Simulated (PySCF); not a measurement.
# SiH3 (silyl radical): UBLYP/cc-pVTZ

What is the vertical ionisation energy of SiH3 (silyl radical) at UBLYP/cc-pVTZ? The job is set up through a Python script.

Program for the calculation: PySCF 2.14.0.

2 further runs of the same task are left out: 2 set aside as unsound or not needed.

**Experimental background.**

The silyl radical is a pyramid of $C_{3v}$ symmetry with three Si–H bonds and an unpaired electron in a silicon orbital of mixed 3s and 3p character; the values below are compiled ones from reference works. The 3p part of that orbital appears in ESR of the radical isolated in krypton, where the $^{29}\mathrm{Si}$ anisotropic coupling constant $B$ has a magnitude of $24$ G [5]. The isotropic $^{1}\mathrm{H}$ coupling of the matrix-trapped radical is $8.1$ G [6]. In krypton the radical rotates, and the observed $g_\perp = 2.005$ and $g_\parallel = 2.007$ [5] are motional averages, not the principal values of a fixed molecule.

The pyramid inverts through a planar form, and its umbrella mode $\nu_2$ ($A_1$) lies at $727.9\ \mathrm{cm^{-1}}$ in the gas [4]. This is an anharmonic interval in a double-well potential, so a harmonic frequency computed at the pyramidal minimum should lie above it.

For the energy of the bonds, the enthalpy of formation of the gas at $298$ K is given as $205.4 \pm 13$ kJ/mol [1] and as $200.4 \pm 2.5$ kJ/mol [2], which agree within their uncertainties. The $\mathrm{H_2Si{-}H}$ dissociation energy is listed as $268$ kJ/mol [3], which is low against the usual value of about $290$ kJ/mol and is doubtful as a benchmark. Adding an electron to the half-filled orbital releases $1.406$ eV, the electron affinity [3].

Sources

[1] a printed reference work, on heats of formation of free radicals
[2] a printed reference work, on enthalpies of formation of free radicals
[3] a printed reference work, on structure and properties of AH3 type molecules
[4] a printed reference work, on vibrational frequencies of pyramidal XH3 molecules
[5] a printed reference work, on ESR of matrix-isolated Group IV hydride radicals
[6] a printed reference work, on EPR hyperfine couplings of small inorganic radicals

The runs below aren't set against these values.

### Step 1. Starting point

SiH3 has 4 atoms, charge 0, and is taken as a doublet. As SMILES, `[SiH3]`. Geometry: relaxed at PBE0-D4/def2-TZVP.

Bond lengths: Si1–H2 1.486 Å, Si1–H3 1.486 Å, Si1–H4 1.486 Å. Angles: H2–Si1–H3 111.2°, H2–Si1–H4 111.2°, H3–Si1–H4 111.2°.

### Step 2. A single-point energy at UBLYP/cc-pVTZ

calc.py reads:

```python
from pyscf import gto, dft

mol = gto.M(
    atom='''
Si     0.555164    -0.050834    -0.309972
H      1.056640     1.257235     2.123863
H     -0.423374    -2.648735     0.113629
H     -1.188430     1.442333    -1.927502
''',
    verbose=3,
    max_memory=1860,
    spin=1,
    unit='bohr',
    basis='cc-pvtz',
)

mf = dft.UKS(mol)
mf.xc = 'blyp'
mf.conv_tol = 1e-10
mf.grids.level = 5
mf.kernel()
if not mf.converged:
    mf = mf.newton().run(mf.mo_coeff, mf.mo_occ)

e_final = mf.e_tot
print('E(%s) = %.9f' % ('BLYP', e_final))
```

Command:

```bash
$ OMP_NUM_THREADS=1 python calc.py
```

Standard output:

```text
WARN: HOMO -0.171150392189525 >= LUMO -0.171150392189527

converged SCF energy = -291.229761580845  <S^2> = 0.75177128  2S+1 = 2.0017705
E(BLYP) = -291.229761581
```

Run time: 8.7 s. Hardware: 1 thread of Arm Neoverse V1, shared host; peak memory 0.36 GiB.

### Step 3. The singlet cation, same level

job.py reads:

```python
from pyscf import gto, dft

molecule = gto.Mole()
molecule.atom = '''
Si       0.293780      -0.026900      -0.164030
H        0.559150       0.665300       1.123900
H       -0.224040      -1.401650       0.060130
H       -0.628890       0.763250      -1.019990
'''
molecule.spin = 0
molecule.verbose = 4
molecule.basis = 'cc-pvtz'
molecule.max_memory = 1860
molecule.charge = 1
molecule.build()

myscf = dft.RKS(molecule)
myscf.xc = 'blyp'
myscf.conv_tol = 1e-10
myscf.grids.level = 5
myscf.kernel()
if not myscf.converged:
    myscf = myscf.newton().run(myscf.mo_coeff, myscf.mo_occ)

etot = myscf.e_tot
print('E = %.10f Eh' % etot)
```

Command:

```bash
$ OMP_NUM_THREADS=1 python job.py
```

Standard output:

```text
PySCF version 2.14.0

[INPUT] num. atoms = 4
[INPUT] num. electrons = 16
[INPUT] charge = 1
[INPUT] spin (= nelec alpha-beta = 2S) = 0
[INPUT] symmetry False subgroup None
[INPUT] Mole.unit = angstrom
[INPUT] Symbol           X                Y                Z      unit          X                Y                Z       unit  Magmom
[INPUT]  1 Si     0.293780000000  -0.026900000000  -0.164030000000 AA    0.555163740875  -0.050833632751  -0.309971776212 Bohr   0.0
[INPUT]  2 H      0.559150000000   0.665300000000   1.123900000000 AA    1.056640362551   1.257234790673   2.123863191399 Bohr   0.0
[INPUT]  3 H     -0.224040000000  -1.401650000000   0.060130000000 AA   -0.423374240948  -2.648734622497   0.113629231870 Bohr   0.0
[INPUT]  4 H     -0.628890000000   0.763250000000  -1.019990000000 AA   -1.188429862478   1.442333464574  -1.927501749795 Bohr   0.0

nuclear repulsion = 15.6032960131085
number of shells = 27
number of NR pGTOs = 107
number of NR cGTOs = 76
basis = cc-pvtz
ecp = {}

******** <class 'pyscf.dft.rks.RKS'> ********
method = RKS
initial guess = minao
damping factor = 0
level_shift factor = 0
DIIS = <class 'pyscf.scf.diis.CDIIS'>
diis_start_cycle = 1
diis_space = 8
diis_damp = 0
SCF conv_tol = 1e-10
SCF conv_tol_grad = None
SCF max_cycles = 50
direct_scf = True
direct_scf_tol = 1e-13
XC library pyscf.dft.libxc version 7.0.0
    S. Lehtola, C. Steigemann, M. J.T. Oliveira, and M. A.L. Marques.,  SoftwareX 7, 1–5 (2018)
XC functionals = blyp
    A. D. Becke.,  Phys. Rev. A 38, 3098 (1988)
    C. Lee, W. Yang, and R. G. Parr.,  Phys. Rev. B 37, 785 (1988)
    B. Miehlich, A. Savin, H. Stoll, and H. Preuss.,  Chem. Phys. Lett. 157, 200 (1989)
radial grids:
    Treutler-Ahlrichs [JCP 102, 346 (1995); DOI:10.1063/1.469408] (M4) radial grids

becke partition: Becke, JCP 88, 2547 (1988); DOI:10.1063/1.454033
pruning grids: <function nwchem_prune>
grids dens level: 5
symmetrized grids: False
atomic radii adjust function: <function treutler_atomic_radii_adjust>
small_rho_cutoff = 0
Set gradient conv threshold to 1e-05
Initial guess from minao.
tot grids = 114176
init E= -291.053910443241
  HOMO = -0.349167378729404  LUMO = -0.171150380777362  gap/eV = 4.84409
cycle= 1 E= -290.879048921659  delta_E= 0.175  |g|= 0.293  |ddm|= 1.19
  HOMO = -0.604876250874016  LUMO = -0.494499211557543  gap/eV = 3.00351
cycle= 2 E= -290.876223482548  delta_E= 0.00283  |g|= 0.319  |ddm|= 0.497
  HOMO = -0.591113038697479  LUMO = -0.450904201644502  gap/eV = 3.81528
cycle= 3 E= -290.909265928686  delta_E= -0.033  |g|= 0.0212  |ddm|= 0.248
  HOMO = -0.585548406988706  LUMO = -0.448562909850073  gap/eV = 3.72757
cycle= 4 E= -290.90944619508  delta_E= -0.00018  |g|= 0.00676  |ddm|= 0.0217
  HOMO = -0.586002899474481  LUMO = -0.448378227389101  gap/eV = 3.74496
cycle= 5 E= -290.90946519426  delta_E= -1.9e-05  |g|= 0.000768  |ddm|= 0.00536
  HOMO = -0.586174651436636  LUMO = -0.44859119630595  gap/eV = 3.74384
cycle= 6 E= -290.909465446976  delta_E= -2.53e-07  |g|= 6.6e-05  |ddm|= 0.000897
  HOMO = -0.586175263554465  LUMO = -0.448581221525505  gap/eV = 3.74412
cycle= 7 E= -290.909465448957  delta_E= -1.98e-09  |g|= 4.65e-06  |ddm|= 6.72e-05
  HOMO = -0.586173589533721  LUMO = -0.448580281817367  gap/eV = 3.74410
cycle= 8 E= -290.909465448965  delta_E= -8.53e-12  |g|= 1.77e-07  |ddm|= 4.61e-06
  HOMO = -0.58617366022294  LUMO = -0.448580338510206  gap/eV = 3.74410
Extra cycle  E= -290.909465448965  delta_E= -1.14e-13  |g|= 1.04e-07  |ddm|= 2.01e-07
converged SCF energy = -290.909465448965
E = -290.9094654490 Eh
```

It took 4.8 s on 1 thread of Arm Neoverse V1, shared host; peak memory 0.35 GiB.

### Step 4. Results

Level: UBLYP/cc-pVTZ.

| quantity | value |
| --- | --- |
| doublet SiH3: total energy | -291.22976 Eh |
| doublet SiH3: dipole moment | 0.05 D |
| doublet SiH3: HOMO energy (highest over α and β) | -5.07 eV |
| doublet SiH3: LUMO energy (lowest over α and β) | -3.53 eV |
| doublet SiH3: ⟨S²⟩ | 0.752 |
| singlet cation: total energy | -290.90947 Eh |
| singlet cation: HOMO energy | -15.95 eV |
| singlet cation: LUMO energy | -12.21 eV |
| singlet cation: HOMO–LUMO gap | 3.74 eV |
| vertical ionisation energy (to the singlet cation) | 8.716 eV |

What this shows: Removing an electron at fixed nuclei costs 8.72 eV (841 kJ/mol). 
